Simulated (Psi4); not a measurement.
# SF2 (sulfur difluoride) at MP3/def2-TZVP

Aim: the vertical ionisation energy of SF2 (sulfur difluoride) at MP3/def2-TZVP, from 2 runs. 

The results are computed with Psi4 1.11.

**Experimental background.**

Sulfur difluoride (SF$_2$), free molecule

Sulfur difluoride is a bent triatomic molecule with a singlet ground state, $\tilde{X}\,^1A_1$ [5]. The data below refer to the gas, except for one set of vibrational frequencies measured in a matrix.

Microwave spectroscopy gives an S–F bond length of $1.5921$ Å and an F–S–F angle of $98.20^\circ$, as compiled in a reference work [2]. A second compilation lists $158.8$ pm and $98^\circ$ [1]. The two lengths differ by about $0.4$ pm, while the angles agree to the nearest degree.

The electric dipole moment is tabulated as $3.50 \times 10^{-30}$ C m [3] and as $1.05$ D [4], which are the same value to the precision quoted.

For the vibrational fundamentals of the ground state, a compilation of gas-phase spectroscopy gives $840$ cm$^{-1}$ for the symmetric stretch $\nu_1$, $357$ cm$^{-1}$ for the bend $\nu_2$ and $809$ cm$^{-1}$ for the antisymmetric stretch $\nu_3$ [7]. Later high-resolution work on the gas places $\nu_3$ a few wavenumbers higher. Compiled values for the matrix-isolated molecule are $825.4$, $357.5$ and $799.2$ cm$^{-1}$ in the same order [6]. The matrix values of the two stretches are thus lower by about $15$ and $10$ cm$^{-1}$, whereas the bend is almost unchanged. Anharmonicity puts the observed stretching fundamentals below the corresponding harmonic frequencies, by roughly $10$ cm$^{-1}$.

Three $5p$ Rydberg states have been observed by mass-selective (3+1) resonance-enhanced multiphoton ionization of $^{32}$SF$_2$, made by a pulsed discharge through SF$_6$ and argon in a molecular beam [5]. Their 0–0 band origins, given as three-photon energies above the vibrationless level of the ground state, are $71837$ cm$^{-1}$ for $\tilde{K}(5p_1)$, $72134$ cm$^{-1}$ for $\tilde{L}(5p_2)$ and $72336$ cm$^{-1}$ for $\tilde{M}(5p_3)$ [5]. These are energies between vibrational levels, and neither vertical excitation energies nor maxima of one-photon absorption. The symmetric S–F stretch, read from the band intervals of each progression, is $915$ cm$^{-1}$ in $\tilde{K}$, $912$ cm$^{-1}$ in $\tilde{L}$ and $926$ cm$^{-1}$ in $\tilde{M}$ [5]. These three frequencies describe the excited states and are to be compared with calculations on those states, not on the ground state.

Sources

[1] a printed reference work, on bonding and geometry of period 3 fluorides
[2] a printed reference work, on gas-phase molecular structures of inorganic molecules
[3] a printed reference work, on dipole and quadrupole moments of gas molecules
[4] a printed reference work, on electric dipole moments of small molecules
[5] "Observation of the 5p Rydberg states of sulfur difluoride radical by resonance-enhanced multiphoton ionization spectroscopy" (2008, arXiv:0808.1200)
[6] a printed reference work, on vibrational frequencies of triatomic metal halide molecules
[7] a printed reference work, on vibrational frequencies of triatomic metal halides

The runs below aren't set against these values.

## (1) The molecule

The species is SF2 (3 atoms), meant as a singlet with charge 0. As SMILES, `FSF`. Geometry: relaxed at PBE0-D4/def2-TZVP.

Bond lengths: F1–S2 1.590 Å, S2–F3 1.590 Å. Angles: F1–S2–F3 98.6°.

## (2) The energy at MP3/def2-TZVP

The input, f2s.json:

```json
{
 "schema_name": "qcschema_input",
 "schema_version": 1,
 "molecule": {
  "schema_name": "qcschema_molecule",
  "schema_version": 2,
  "symbols": ["F", "S", "F"],
  "geometry": [0.83174406, 2.10978473, 0.69050593, -1.13759623, 0.23910705, -0.59573616, 0.30583328, -2.34887288, -0.09476977],
  "molecular_charge": 0,
  "molecular_multiplicity": 1,
  "fix_symmetry": "c1"
 },
 "driver": "energy",
 "model": {
  "method": "mp3",
  "basis": "def2-TZVP"
 },
 "keywords": {
  "puream": true,
  "e_convergence": 1e-09,
  "d_convergence": 1e-08,
  "scf_type": "pk",
  "num_frozen_docc": 7,
  "mp_type": "conv"
 }
}
```

Launch:

```console
psi4 --qcschema f2s.json -n 1 --memory 1600MB
```

stdout:

```text
[...]
  Running in c1 symmetry.
[...]
  Nuclear repulsion =  113.601141045020285
[...]
  Multiplicity = 1
[...]
  Nalpha       = 17
  Nbeta        = 17
[...]
    Number of basis functions: 99
[...]
   @RHF iter   1:  -596.39668458305971   -4.22781e-01   3.89350e-03 DIIS/ADIIS
[...]
   @RHF iter  11:  -596.44961977484320   -3.41061e-12   2.94872e-09 DIIS
[...]
    Orbital Energies [Eh]
    ---------------------
    Doubly Occupied:
       1A    -92.112866     2A    -26.346784     3A    -26.346772
       4A     -9.102481     5A     -6.783522     6A     -6.782023
       7A     -6.779677     8A     -1.672335     9A     -1.630622
      10A     -0.986651    11A     -0.775199    12A     -0.751412
      13A     -0.749702    14A     -0.705347    15A     -0.671274
      16A     -0.603687    17A     -0.396210
[...]
  @RHF Final Energy:  -596.44961977484320
   => Energetics <=
    Nuclear Repulsion Energy =            113.6011410450202845
    One-Electron Energy =               -1053.7083945451415730
    Two-Electron Energy =                 343.6576337252780604
    Total Energy =                       -596.4496197748431996
[...]
 Multipole Moments:
 ------------------------------------------------------------------------------------
     Multipole            Electronic (a.u.)      Nuclear  (a.u.)        Total (a.u.)
 ------------------------------------------------------------------------------------
 L = 1.  Multiply by 2.5417464519 to convert [e a0] to [Debye]
 Dipole X            :          0.3421633           -0.8932284           -0.5510651
 Dipole Y            :         -0.0640332            0.1671378            0.1031046
 Dipole Z            :         -0.0000000            0.0000000           -0.0000000
 Magnitude           :                                                    0.5606276
[...]
	SCS-MP2 Total Energy (a.u.)        :  -597.10168746854276
	SOS-MP2 Total Energy (a.u.)        :  -597.09400085009020
[...]
	SOS-PI-MP2 Total Energy (a.u.)     :  -597.14356862510920
[...]
	MP2 Total Energy (a.u.)            :  -597.11706070544801
[...]
	SCS-MP3 Total Energy (a.u.)        :  -597.10316378638879
[...]
	MP3 Total Energy (a.u.)            :  -597.12296597683201
[...]
```

The result, in JSON:

```text
{
 "driver": "energy",
 "model": {
  "method": "mp3",
  "basis": "def2-TZVP"
 },
 "success": true,
 "return_result": -597.122965976832,
 "properties": {
  "calcinfo_nbasis": 99,
  "calcinfo_nmo": 99,
  "calcinfo_nalpha": 17,
  "calcinfo_nbeta": 17,
  "calcinfo_natom": 3,
  "nuclear_repulsion_energy": 113.60114104502028,
  "return_energy": -597.122965976832,
  "scf_one_electron_energy": -1053.7083945451416,
  "scf_two_electron_energy": 343.65763372527806,
  "scf_dipole_moment": [-0.5510651439007932, 0.10310460347908668, -2.283611229542135e-15],
  "scf_total_energy": -596.4496197748432,
  "scf_iterations": 11,
  "mp2_same_spin_correlation_energy": -0.17176318041481806,
  "mp2_opposite_spin_correlation_energy": -0.49567775018998805,
  "mp2_singles_energy": 0.0,
  "mp2_doubles_energy": -0.6674409306048061,
  "mp2_correlation_energy": -0.6674409306048119,
  "mp2_total_energy": -597.117060705448
 }
}
```

It took 8.4 s on 1 thread of Intel Xeon Platinum 8488C (Sapphire Rapids), shared host; peak memory 0.87 GiB.

## (3) The doublet cation

The input, calc.py:

```python
import psi4

psi4.set_memory(1600000000)
psi4.set_num_threads(1)
psi4.set_output_file('f2s.out', False)

geom = psi4.geometry("""
1 2
F
S 1 1.590365
F 2 1.59036 1 98.62365
units angstrom
symmetry c1
no_reorient
no_com
""")

psi4.set_options({
    'basis': 'def2-TZVP',
    'reference': 'uhf',
    'puream': True,
    'e_convergence': 1e-09,
    'd_convergence': 1e-08,
    'scf_type': 'pk',
    'num_frozen_docc': 7,
    'maxiter': 100,
    'mp_type': 'conv',
})

energy_value = psi4.energy("mp3", molecule=geom)
print(f'total energy {energy_value:.8f} hartree = {energy_value * 27.211386:.5f} eV')
for k, v in sorted(psi4.core.scalar_variables().items()):
    print(f'{k:45s} {v:18.10f}')
```

Launch:

```console
python calc.py
```

f2s.out:

```text
[...]
  Running in c1 symmetry.
[...]
  Nuclear repulsion =  113.601138216877061
[...]
  Multiplicity = 2
[...]
  Nalpha       = 17
  Nbeta        = 16
[...]
    Number of basis functions: 99
[...]
   @UHF iter   1:  -595.97288696343742    1.01613e-03   5.01679e-03 DIIS/ADIIS
[...]
   @UHF iter  15:  -596.09721792719358   -3.52429e-12   6.13742e-09 DIIS
[...]
   @S^2 Observed:                7.743177792E-01
[...]
    Orbital Energies [Eh]
    ---------------------
    Alpha Occupied:
       1A    -92.543075     2A    -26.672226     3A    -26.672213
       4A     -9.521429     5A     -7.217617     6A     -7.197811
       7A     -7.194863     8A     -1.990926     9A     -1.943025
      10A     -1.352646    11A     -1.083324    12A     -1.083016
      13A     -1.062843    14A     -1.019705    15A     -0.972396
      16A     -0.936671    17A     -0.811441
    Alpha Virtual:
      18A     -0.223649    19A     -0.187299    20A      0.091622
      21A      0.120599    22A      0.140311    23A      0.180644
      24A      0.184627    25A      0.189924    26A      0.263104
[...]
  @UHF Final Energy:  -596.09721792719358
   => Energetics <=
    Nuclear Repulsion Energy =            113.6011382168770609
    One-Electron Energy =               -1042.0224016432448479
    Two-Electron Energy =                 332.3240454991741331
    Total Energy =                       -596.0972179271936966
  UHF NO Occupations:
  HONO-2 :   15  A 1.9993348
  HONO-1 :   16  A 1.9889681
[...]
 Multipole Moments:
 ------------------------------------------------------------------------------------
     Multipole            Electronic (a.u.)      Nuclear  (a.u.)        Total (a.u.)
 ------------------------------------------------------------------------------------
 L = 1.  Multiply by 2.5417464519 to convert [e a0] to [Debye]
 Dipole X            :         -0.2502107           -0.6890614           -0.9392721
 Dipole Y            :         -0.2151346           -0.5924411           -0.8075757
 Dipole Z            :         -0.0000000            0.0000000           -0.0000000
 Magnitude           :                                                    1.2387133
[...]
	SCS-MP2 Total Energy (a.u.)        :  -596.72837977472284
	SOS-MP2 Total Energy (a.u.)        :  -596.71959926582599
[...]
	SOS-PI-MP2 Total Energy (a.u.)     :  -596.76747475341313
[...]
	MP2 Total Energy (a.u.)            :  -596.74594079251654
[...]
	SCS-MP3 Total Energy (a.u.)        :  -596.72782863593250
[...]
	MP3 Total Energy (a.u.)            :  -596.74373623735517
[...]
```

It took 17 s on 1 thread of Intel Xeon Platinum 8488C (Sapphire Rapids), shared host; peak memory 0.96 GiB.

## (4) Results

Level: MP3/def2-TZVP, 7 core orbitals frozen.

```
                                                                  quantity          value
                                                 singlet SF2: total energy  -597.12297 Eh
                          singlet SF2: HOMO energy (Hartree–Fock orbitals)      -10.78 eV
                          singlet SF2: LUMO energy (Hartree–Fock orbitals)        2.48 eV
                        singlet SF2: HOMO–LUMO gap (Hartree–Fock orbitals)       13.26 eV
                  singlet SF2: correlation energy (7 core orbitals frozen)     -673.3 mEh
                                              doublet cation: total energy  -596.74374 Eh
doublet cation: HOMO energy (Hartree–Fock orbitals) (highest over α and β)      -22.08 eV
 doublet cation: LUMO energy (Hartree–Fock orbitals) (lowest over α and β)       -8.49 eV
               doublet cation: correlation energy (7 core orbitals frozen)     -646.5 mEh
                         doublet cation: ⟨S²⟩ of the reference determinant          0.774
                        vertical ionisation energy (to the doublet cation)      10.319 eV
```

What this shows: The vertical ionisation energy comes to 10.32 eV (238 kcal/mol).
